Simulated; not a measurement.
# C₄H₁₀O: geometry at several levels, part 2 of 2

Wanted for C₄H₁₀O: geometry at several levels.

Gaussian bases. Earlier steps stand in the parts before.

### Step 5. Relaxation, LDA/def2-SVP

File input.yaml:

```yaml
crystal:
  periodic: [false, false, false]
  atoms:
    - { symbol: C, position_ang: [-2.39127421, 0.59672027, -0.03513581] }
    - { symbol: C, position_ang: [-1.09532031, -0.19567506, 0.14342283] }
    - { symbol: C, position_ang: [0.07806676, 0.34806627, -0.67790751] }
    - { symbol: C, position_ang: [1.39334727, -0.39884501, -0.4385178] }
    - { symbol: O, position_ang: [1.80638238, -0.39143231, 0.918411] }
    - { symbol: H, position_ang: [-3.2167975, 0.17652965, 0.57502851] }
    - { symbol: H, position_ang: [-2.26170051, 1.65818775, 0.26589153] }
    - { symbol: H, position_ang: [-2.7257269, 0.59568777, -1.09451248] }
    - { symbol: H, position_ang: [-0.79296624, -0.21075624, 1.21249643] }
    - { symbol: H, position_ang: [-1.26284145, -1.26148348, -0.13181991] }
    - { symbol: H, position_ang: [-0.16125311, 0.31537959, -1.76520037] }
    - { symbol: H, position_ang: [0.22925941, 1.42890031, -0.44090415] }
    - { symbol: H, position_ang: [2.18461566, 0.00746934, -1.11780975] }
    - { symbol: H, position_ang: [1.26756339, -1.47065708, -0.70749069] }
    - { symbol: H, position_ang: [1.92851536, 0.54133822, 1.17641817] }
basis:
  gaussian: { orbitals: def2-SVP }
hamiltonian:
  xc: lda
relax:
  f_tol: 0.004
  max_steps: 150
```

Started as:

```
$ dft run input.yaml --threads 4 --pin off --max-ram 10240MiB --backend cpu --events-out ev --progress --plain --runs-dir out
```

Log:

```text
Warning: RAYON_NUM_THREADS=4 ignored (pool sized by the plan → 4); use --threads N
The last accepted step is kept in <dir> (removed where the run ends without a failure and the disk answers)
Engine: dft, aarch64-unknown-linux-gnu
Functional definition: SPW92
  exchange = slater_x
  correlation = pw_c
1355 factors; their error is unknown
mean field evaluation 1: about -6282.8596 eV, gradient 7.7e1 eV
mean field evaluation 2: about -6258.8192 eV, gradient 1.3e2 eV
mean field evaluation 4: about -6297.5892 eV, gradient 8.1e0 eV
mean field evaluation 8: about -6297.7115 eV, gradient 1.4e-1 eV
mean field evaluation 16: about -6297.6491 eV, gradient 2.5e-4 eV
mean field -6297.64911009 eV, -231.4343360958 hartree, gradient 5.3e-5 eV, S^2 0.000000; 0 other end points of the search recorded, 0 dependent functions left out
the calculation of the forces begins
reference -6297.64914100 eV, -231.4343372319 hartree; 21, 21 occupied and 99, 99 virtual orbitals, 1355 factors
relax step   1: F+E_penalty+E_count = -6297.64911009 eV  Δ(F+E_penalty+E_count) = +0.000e0 eV  max|allowed force component| = 6.567e-1 eV/Å  Δτ_max = 0.0000 Å  (28 SCF iters, accepted)
these checks for a lower state are left out or cut short: starts, cluster_reference, orbital_swaps, neighbouring_geometries, increment
1355 factors; their error is unknown
mean field -6297.67371539 eV, -231.4352403241 hartree, gradient 1.8e-5 eV, S^2 0.000000; 0 other end points of the search recorded, 0 dependent functions left out
the calculation of the forces begins
reference -6297.67374609 eV, -231.4352414523 hartree; 21, 21 occupied and 99, 99 virtual orbitals, 1355 factors
relax step   2: F+E_penalty+E_count = -6297.67371539 eV  Δ(F+E_penalty+E_count) = -2.461e-2 eV  max|allowed force component| = 3.084e-1 eV/Å  Δτ_max = 0.0562 Å  (29 SCF iters, accepted)
these checks for a lower state are left out or cut short: starts, cluster_reference, orbital_swaps, neighbouring_geometries, increment
1355 factors; their error is unknown
mean field evaluation 32: about -6297.6783 eV, gradient 1.5e-5 eV
mean field -6297.67827983 eV, -231.4354080639 hartree, gradient 1.5e-5 eV, S^2 0.000000; 0 other end points of the search recorded, 0 dependent functions left out
the calculation of the forces begins
reference -6297.67831046 eV, -231.4354091896 hartree; 21, 21 occupied and 99, 99 virtual orbitals, 1355 factors
relax step   3: F+E_penalty+E_count = -6297.67827983 eV  Δ(F+E_penalty+E_count) = -4.564e-3 eV  max|allowed force component| = 6.229e-2 eV/Å  Δτ_max = 0.0271 Å  (29 SCF iters, accepted)
these checks for a lower state are left out or cut short: starts, cluster_reference, orbital_swaps, neighbouring_geometries, increment
1355 factors; their error is unknown
mean field -6297.67863582 eV, -231.4354211467 hartree, gradient 1.4e-5 eV, S^2 0.000000; 0 other end points of the search recorded, 0 dependent functions left out
the calculation of the forces begins
reference -6297.67866644 eV, -231.4354222716 hartree; 21, 21 occupied and 99, 99 virtual orbitals, 1355 factors
relax step   4: F+E_penalty+E_count = -6297.67863582 eV  Δ(F+E_penalty+E_count) = -3.560e-4 eV  max|allowed force component| = 1.616e-2 eV/Å  Δτ_max = 0.0083 Å  (29 SCF iters, accepted)
these checks for a lower state are left out or cut short: starts, cluster_reference, orbital_swaps, neighbouring_geometries, increment
1355 factors; their error is unknown
mean field -6297.67878438 eV, -231.4354266061 hartree, gradient 1.5e-5 eV, S^2 0.000000; 0 other end points of the search recorded, 0 dependent functions left out
the calculation of the forces begins
reference -6297.67881498 eV, -231.4354277305 hartree; 21, 21 occupied and 99, 99 virtual orbitals, 1355 factors
relax step   5: F+E_penalty+E_count = -6297.67878438 eV  Δ(F+E_penalty+E_count) = -1.486e-4 eV  max|allowed force component| = 2.375e-2 eV/Å  Δτ_max = 0.0162 Å  (29 SCF iters, accepted)
these checks for a lower state are left out or cut short: starts, cluster_reference, orbital_swaps, neighbouring_geometries, increment
1355 factors; their error is unknown
mean field -6297.67834253 eV, -231.4354103684 hartree, gradient 1.4e-5 eV, S^2 0.000000; 0 other end points of the search recorded, 0 dependent functions left out
the calculation of the forces begins
reference -6297.67837313 eV, -231.4354114927 hartree; 21, 21 occupied and 99, 99 virtual orbitals, 1355 factors
relax step   6: F+E_penalty+E_count = -6297.67834253 eV  Δ(F+E_penalty+E_count) = +4.418e-4 eV  max|allowed force component| = 6.021e-2 eV/Å  Δτ_max = 0.0117 Å  (29 SCF iters, rejected (line search))
these checks for a lower state are left out or cut short: starts, cluster_reference, orbital_swaps, neighbouring_geometries, increment
1355 factors; their error is unknown
mean field -6297.67881366 eV, -231.4354276820 hartree, gradient 1.4e-5 eV, S^2 0.000000; 0 other end points of the search recorded, 0 dependent functions left out
the calculation of the forces begins
reference -6297.67884425 eV, -231.4354288062 hartree; 21, 21 occupied and 99, 99 virtual orbitals, 1355 factors
relax step   7: F+E_penalty+E_count = -6297.67881366 eV  Δ(F+E_penalty+E_count) = -2.928e-5 eV  max|allowed force component| = 2.226e-2 eV/Å  Δτ_max = 0.0059 Å  (30 SCF iters, accepted)
these checks for a lower state are left out or cut short: starts, cluster_reference, orbital_swaps, neighbouring_geometries, increment
1355 factors; their error is unknown
mean field evaluation 64: about -6297.6786 eV, gradient 3.1e-1 eV
mean field -6297.67882203 eV, -231.4354279896 hartree, gradient 1.4e-5 eV, S^2 0.000000; 0 other end points of the search recorded, 0 dependent functions left out
the calculation of the forces begins
reference -6297.67885261 eV, -231.4354291135 hartree; 21, 21 occupied and 99, 99 virtual orbitals, 1355 factors
relax step   8: F+E_penalty+E_count = -6297.67882203 eV  Δ(F+E_penalty+E_count) = -8.371e-6 eV  max|allowed force component| = 4.807e-3 eV/Å  Δτ_max = 0.0052 Å  (30 SCF iters, accepted)
these checks for a lower state are left out or cut short: starts, cluster_reference, orbital_swaps, neighbouring_geometries, increment
1355 factors; their error is unknown
mean field -6297.67883158 eV, -231.4354283407 hartree, gradient 1.9e-5 eV, S^2 0.000000; 0 other end points of the search recorded, 0 dependent functions left out
the calculation of the forces begins
reference -6297.67886217 eV, -231.4354294646 hartree; 21, 21 occupied and 99, 99 virtual orbitals, 1355 factors
relax step   9: F+E_penalty+E_count = -6297.67883158 eV  Δ(F+E_penalty+E_count) = -9.554e-6 eV  max|allowed force component| = 2.154e-3 eV/Å  Δτ_max = 0.0029 Å  (22 SCF iters, accepted)
1355 factors; their error is unknown
mean field -6297.67883158 eV, -231.4354283407 hartree, gradient 1.9e-5 eV, S^2 0.000000; 1 other end points of the search recorded, 0 dependent functions left out
the calculation of the forces begins
reference -6297.67886217 eV, -231.4354294646 hartree; 21, 21 occupied and 99, 99 virtual orbitals, 1355 factors
Total energy: -6297.67886217 eV, -231.4354294646 hartree
Atom 0 at    -2.349790     0.597314    -0.016121 Å, force    -0.000209    -0.000522     0.000691 eV/Å
Atom 1 at    -1.079870    -0.207506     0.122243 Å, force    -0.000536     0.000716    -0.000364 eV/Å
Atom 2 at     0.071623     0.330919    -0.697415 Å, force     0.000683    -0.001103     0.000607 eV/Å
Atom 3 at     1.372210    -0.391108    -0.426937 Å, force     0.000792    -0.000054    -0.000577 eV/Å
Atom 4 at     1.739268    -0.359510     0.921396 Å, force    -0.001230    -0.001051    -0.000400 eV/Å
Atom 5 at    -3.178112     0.183947     0.597317 Å, force    -0.000115     0.000134    -0.000236 eV/Å
Atom 6 at    -2.195092     1.652507     0.302149 Å, force    -0.000092     0.000145     0.000018 eV/Å
Atom 7 at    -2.700207     0.626594    -1.071976 Å, force     0.000040    -0.000029     0.000023 eV/Å
Atom 8 at    -0.744132    -0.247843     1.183918 Å, force     0.000026     0.000018     0.000270 eV/Å
Atom 9 at    -1.261211    -1.269880    -0.167180 Å, force     0.000099    -0.000125    -0.000140 eV/Å
Atom 10 at    -0.161806     0.285549    -1.787678 Å, force     0.000453     0.000282     0.000249 eV/Å
Atom 11 at     0.209280     1.419289    -0.471300 Å, force     0.000048    -0.000103    -0.000035 eV/Å
Atom 12 at     2.177422     0.010014    -1.097374 Å, force    -0.000118    -0.000114    -0.000097 eV/Å
Atom 13 at     1.258066    -1.468891    -0.690255 Å, force    -0.000376    -0.000348    -0.000678 eV/Å
Atom 14 at     1.822222     0.578033     1.181582 Å, force     0.000535     0.002154     0.000667 eV/Å
Dipole moment:    -0.039464     0.264799    -0.133889 e Å
```

Wall time 6.5 s (4 threads of Arm Neoverse V2, shared host); peak memory 0.15 GiB.

The steps of the relaxation:

```csv
step,energy from step 1 (eV),largest force component (eV/Å)
1,0.0000,0.6567
2,-0.0246,0.3084
3,-0.0292,0.0623
4,-0.0295,0.0162
5,-0.0297,0.0238
6,-0.0292,0.0602
7,-0.0297,0.0223
8,-0.0297,0.0048
9,-0.0297,0.0022
```

Step 1 is the start. Step 6 was tried and not accepted.

Before: Bond lengths: C1–C2 1.529 Å, C2–C3 1.532 Å, C3–C4 1.531 Å, C4–O5 1.418 Å, C1–H6 1.109 Å, C1–H7 1.111 Å, C1–H8 1.111 Å, C2–H9 1.111 Å, C2–H10 1.113 Å, C3–H11 1.114 Å, C3–H12 1.117 Å, C4–H13 1.119 Å, C4–H14 1.112 Å, O5–H15 0.975 Å. Angles (14 of 25 angles, heavy atoms first): C1–C2–C3 113.7°, C2–C3–C4 113.6°, C3–C4–O5 113.4°, C1–C2–H9 110.5°, C1–C2–H10 109.9°, C3–C2–H9 108.2°, C3–C2–H10 108.8°, C2–C1–H6 111.7°, C2–C1–H7 111.4°, C2–C1–H8 111.5°, C2–C3–H11 110.4°, C2–C3–H12 109.5°, C4–C3–H11 108.8°, C4–C3–H12 108.8°.

After: Bond lengths: C1–C2 1.510 Å, C2–C3 1.513 Å, C3–C4 1.512 Å, C4–O5 1.398 Å, C1–H6 1.111 Å, C1–H7 1.113 Å, C1–H8 1.113 Å, C2–H9 1.114 Å, C2–H10 1.116 Å, C3–H11 1.116 Å, C3–H12 1.120 Å, C4–H13 1.122 Å, C4–H14 1.115 Å, O5–H15 0.977 Å. Angles (14 of 25 angles, heavy atoms first): C1–C2–C3 113.6°, C2–C3–C4 112.8°, C3–C4–O5 112.8°, C1–C2–H9 111.1°, C1–C2–H10 110.3°, C3–C2–H9 107.4°, C3–C2–H10 108.8°, C2–C1–H6 112.2°, C2–C1–H7 111.2°, C2–C1–H8 111.5°, C2–C3–H11 110.8°, C2–C3–H12 109.3°, C4–C3–H11 109.6°, C4–C3–H12 108.8°.

### Step 6. Relaxation, PBE-D4/def2-SVP

input.yaml, as its differences from that of step 5:

```diff
@@ -21,3 +21,4 @@
 hamiltonian:
-  xc: lda
+  xc: pbe
+  dispersion: d4
 relax:
```

Started as:

```
$ dft run input.yaml --threads 4 --pin off --max-ram 10240MiB --backend cpu --events-out ev --progress --plain --runs-dir out
```

Log:

```text
Warning: RAYON_NUM_THREADS=4 ignored (pool sized by the plan → 4); use --threads N
[... 2 set-up lines as earlier in the session ...]
Functional definition: PBE
  parameter kappa = 0.804
  parameter beta = 0.06672455060314922
  exchange = pbe_x(kappa = kappa, mu = beta*pi^2/3)
  correlation = pbe_c(beta = beta)
1355 factors; their error is unknown
mean field evaluation 1: about -6331.9166 eV, gradient 7.3e1 eV
mean field evaluation 2: about -6311.4368 eV, gradient 1.2e2 eV
mean field evaluation 4: about -6345.1495 eV, gradient 7.4e0 eV
mean field evaluation 8: about -6345.2491 eV, gradient 1.3e-1 eV
mean field evaluation 16: about -6345.1847 eV, gradient 2.2e-4 eV
mean field -6345.18466709 eV, -233.1812355949 hartree, gradient 3.0e-5 eV, S^2 0.000000; 0 other end points of the search recorded, 0 dependent functions left out
the calculation of the forces begins
reference -6345.18470021 eV, -233.1812368120 hartree; 21, 21 occupied and 99, 99 virtual orbitals, 1355 factors
relax step   1: F+E_penalty+E_count = -6345.43080908 eV  Δ(F+E_penalty+E_count) = +0.000e0 eV  max|allowed force component| = 2.583e-2 eV/Å  Δτ_max = 0.0000 Å  (28 SCF iters, accepted)
these checks for a lower state are left out or cut short: starts, cluster_reference, orbital_swaps, neighbouring_geometries, increment
1355 factors; their error is unknown
mean field -6345.18474464 eV, -233.1812384447 hartree, gradient 1.8e-5 eV, S^2 0.000000; 0 other end points of the search recorded, 0 dependent functions left out
the calculation of the forces begins
reference -6345.18477773 eV, -233.1812396609 hartree; 21, 21 occupied and 99, 99 virtual orbitals, 1355 factors
relax step   2: F+E_penalty+E_count = -6345.43097639 eV  Δ(F+E_penalty+E_count) = -1.673e-4 eV  max|allowed force component| = 1.847e-2 eV/Å  Δτ_max = 0.0057 Å  (30 SCF iters, accepted)
these checks for a lower state are left out or cut short: starts, cluster_reference, orbital_swaps, neighbouring_geometries, increment
1355 factors; their error is unknown
mean field evaluation 32: about -6345.1848 eV, gradient 1.8e-5 eV
mean field -6345.18483183 eV, -233.1812416492 hartree, gradient 1.8e-5 eV, S^2 0.000000; 0 other end points of the search recorded, 0 dependent functions left out
the calculation of the forces begins
reference -6345.18486490 eV, -233.1812428643 hartree; 21, 21 occupied and 99, 99 virtual orbitals, 1355 factors
relax step   3: F+E_penalty+E_count = -6345.43108728 eV  Δ(F+E_penalty+E_count) = -1.109e-4 eV  max|allowed force component| = 8.854e-3 eV/Å  Δτ_max = 0.0114 Å  (29 SCF iters, accepted)
these checks for a lower state are left out or cut short: starts, cluster_reference, orbital_swaps, neighbouring_geometries, increment
1355 factors; their error is unknown
mean field -6345.18483232 eV, -233.1812416669 hartree, gradient 1.8e-5 eV, S^2 0.000000; 0 other end points of the search recorded, 0 dependent functions left out
the calculation of the forces begins
reference -6345.18486537 eV, -233.1812428817 hartree; 21, 21 occupied and 99, 99 virtual orbitals, 1355 factors
relax step   4: F+E_penalty+E_count = -6345.43110318 eV  Δ(F+E_penalty+E_count) = -1.590e-5 eV  max|allowed force component| = 6.394e-3 eV/Å  Δτ_max = 0.0051 Å  (30 SCF iters, accepted)
these checks for a lower state are left out or cut short: starts, cluster_reference, orbital_swaps, neighbouring_geometries, increment
1355 factors; their error is unknown
mean field -6345.18485604 eV, -233.1812425386 hartree, gradient 2.4e-5 eV, S^2 0.000000; 0 other end points of the search recorded, 0 dependent functions left out
the calculation of the forces begins
reference -6345.18488909 eV, -233.1812437534 hartree; 21, 21 occupied and 99, 99 virtual orbitals, 1355 factors
relax step   5: F+E_penalty+E_count = -6345.43110870 eV  Δ(F+E_penalty+E_count) = -5.520e-6 eV  max|allowed force component| = 2.271e-3 eV/Å  Δτ_max = 0.0014 Å  (21 SCF iters, accepted)
1355 factors; their error is unknown
mean field evaluation 64: about -6345.1849 eV, gradient 2.1e-4 eV
mean field -6345.18485604 eV, -233.1812425386 hartree, gradient 2.4e-5 eV, S^2 0.000000; 1 other end points of the search recorded, 0 dependent functions left out
the calculation of the forces begins
reference -6345.18488909 eV, -233.1812437534 hartree; 21, 21 occupied and 99, 99 virtual orbitals, 1355 factors
Total energy: -6345.43114176 eV, -233.1902933720 hartree
Atom 0 at    -2.386956     0.600501    -0.029142 Å, force    -0.000870     0.000199     0.000329 eV/Å
Atom 1 at    -1.097338    -0.202619     0.135492 Å, force    -0.000004     0.000050    -0.000300 eV/Å
Atom 2 at     0.075681     0.341063    -0.685094 Å, force    -0.000044    -0.000775    -0.000012 eV/Å
Atom 3 at     1.392834    -0.397347    -0.433929 Å, force     0.001109    -0.000414     0.001440 eV/Å
Atom 4 at     1.798426    -0.379002     0.926086 Å, force    -0.000567     0.001301    -0.002271 eV/Å
Atom 5 at    -3.213303     0.179116     0.578441 Å, force     0.000045     0.000068    -0.000214 eV/Å
Atom 6 at    -2.248633     1.656784     0.284890 Å, force     0.000059    -0.000370     0.000071 eV/Å
Atom 7 at    -2.725450     0.615832    -1.086784 Å, force     0.000265    -0.000036     0.000219 eV/Å
Atom 8 at    -0.789463    -0.228699     1.202487 Å, force     0.000009     0.000248    -0.000266 eV/Å
Atom 9 at    -1.273557    -1.264381    -0.148499 Å, force     0.000036     0.000423    -0.000172 eV/Å
Atom 10 at    -0.158360     0.299450    -1.772916 Å, force     0.000027     0.000054     0.000450 eV/Å
Atom 11 at     0.220535     1.423827    -0.454946 Å, force     0.000147    -0.000197     0.000234 eV/Å
Atom 12 at     2.186219     0.009781    -1.109351 Å, force     0.000072    -0.000253    -0.000315 eV/Å
Atom 13 at     1.275446    -1.471127    -0.697038 Å, force    -0.000171     0.000161     0.000099 eV/Å
Atom 14 at     1.923789     0.556251     1.172673 Å, force    -0.000112    -0.000460     0.000706 eV/Å
Dipole moment:    -0.035625     0.258247    -0.140844 e Å
```

Wall time 5.8 s (4 threads of Arm Neoverse V2, shared host); peak memory 0.15 GiB.

The steps of the relaxation:

| step | E - E(step 1) (eV) | largest force component (eV/Å) |
| --- | --- | --- |
| 1 | 0.0000 | 0.0258 |
| 2 | -0.0002 | 0.0185 |
| 3 | -0.0003 | 0.0089 |
| 4 | -0.0003 | 0.0064 |
| 5 | -0.0003 | 0.0023 |

Step 1 is the start.

Before: Bond lengths: C1–C2 1.529 Å, C2–C3 1.532 Å, C3–C4 1.531 Å, C4–O5 1.418 Å, C1–H6 1.109 Å, C1–H7 1.111 Å, C1–H8 1.111 Å, C2–H9 1.111 Å, C2–H10 1.113 Å, C3–H11 1.114 Å, C3–H12 1.117 Å, C4–H13 1.119 Å, C4–H14 1.112 Å, O5–H15 0.975 Å. Angles (14 of 25 angles, heavy atoms first): C1–C2–C3 113.7°, C2–C3–C4 113.6°, C3–C4–O5 113.4°, C1–C2–H9 110.5°, C1–C2–H10 109.9°, C3–C2–H9 108.2°, C3–C2–H10 108.8°, C2–C1–H6 111.7°, C2–C1–H7 111.4°, C2–C1–H8 111.5°, C2–C3–H11 110.4°, C2–C3–H12 109.5°, C4–C3–H11 108.8°, C4–C3–H12 108.8°.

After: Bond lengths: C1–C2 1.528 Å, C2–C3 1.531 Å, C3–C4 1.531 Å, C4–O5 1.419 Å, C1–H6 1.109 Å, C1–H7 1.111 Å, C1–H8 1.111 Å, C2–H9 1.111 Å, C2–H10 1.113 Å, C3–H11 1.113 Å, C3–H12 1.116 Å, C4–H13 1.119 Å, C4–H14 1.112 Å, O5–H15 0.975 Å. Angles (14 of 25 angles, heavy atoms first): C1–C2–C3 113.7°, C2–C3–C4 113.6°, C3–C4–O5 113.4°, C1–C2–H9 110.5°, C1–C2–H10 109.9°, C3–C2–H9 108.1°, C3–C2–H10 108.9°, C2–C1–H6 111.7°, C2–C1–H7 111.4°, C2–C1–H8 111.5°, C2–C3–H11 110.4°, C2–C3–H12 109.5°, C4–C3–H11 108.9°, C4–C3–H12 108.8°.

### Step 7. Geometries side by side

| level | C1–C2 (Å) | C2–C3 (Å) | C3–C4 (Å) | rotational constants (MHz) | dipole (D) | CPU time |
| --- | --- | --- | --- | --- | --- | --- |
| HF/STO-3G | 1.5410 | 1.5437 | 1.5513 | 12067, 2326.8, 2149.2 | 1.48 | 5.6 s |
| HF/6-31G* | 1.5282 | 1.5292 | 1.5246 | 12562, 2349.7, 2179.2 | 1.72 | 15 s |
| LDA/def2-SVP | 1.5098 | 1.5125 | 1.5120 | 11992, 2449.3, 2250.7 | 1.44 | 24 s |
| PBE-D4/def2-SVP | 1.5281 | 1.5313 | 1.5308 | 12000, 2355.6, 2171.3 | 1.42 | 22 s |

Constants are for the commonest isotopes at the equilibrium geometry; times are CPU times of the relaxations.

### Step 8. Outcome

The summary covers parts 1 to 2.

| quantity | value |
| --- | --- |
| C1–C2 at PBE-D4/def2-SVP | 1.528 Å |
| C2–C3 at PBE-D4/def2-SVP | 1.531 Å |
| C3–C4 at PBE-D4/def2-SVP | 1.531 Å |

What this shows: The C1–C2 distance spreads over 0.031 Å, from LDA/def2-SVP (shortest) to HF/STO-3G. Against the measured dipole moment of C4H10O, 1.66 D (NIST CCCBDB Release 22 (SRD 101), experimental dipoles), the calculated 1.42 D is off by -14.3 %. That is PBE-D4/def2-SVP.
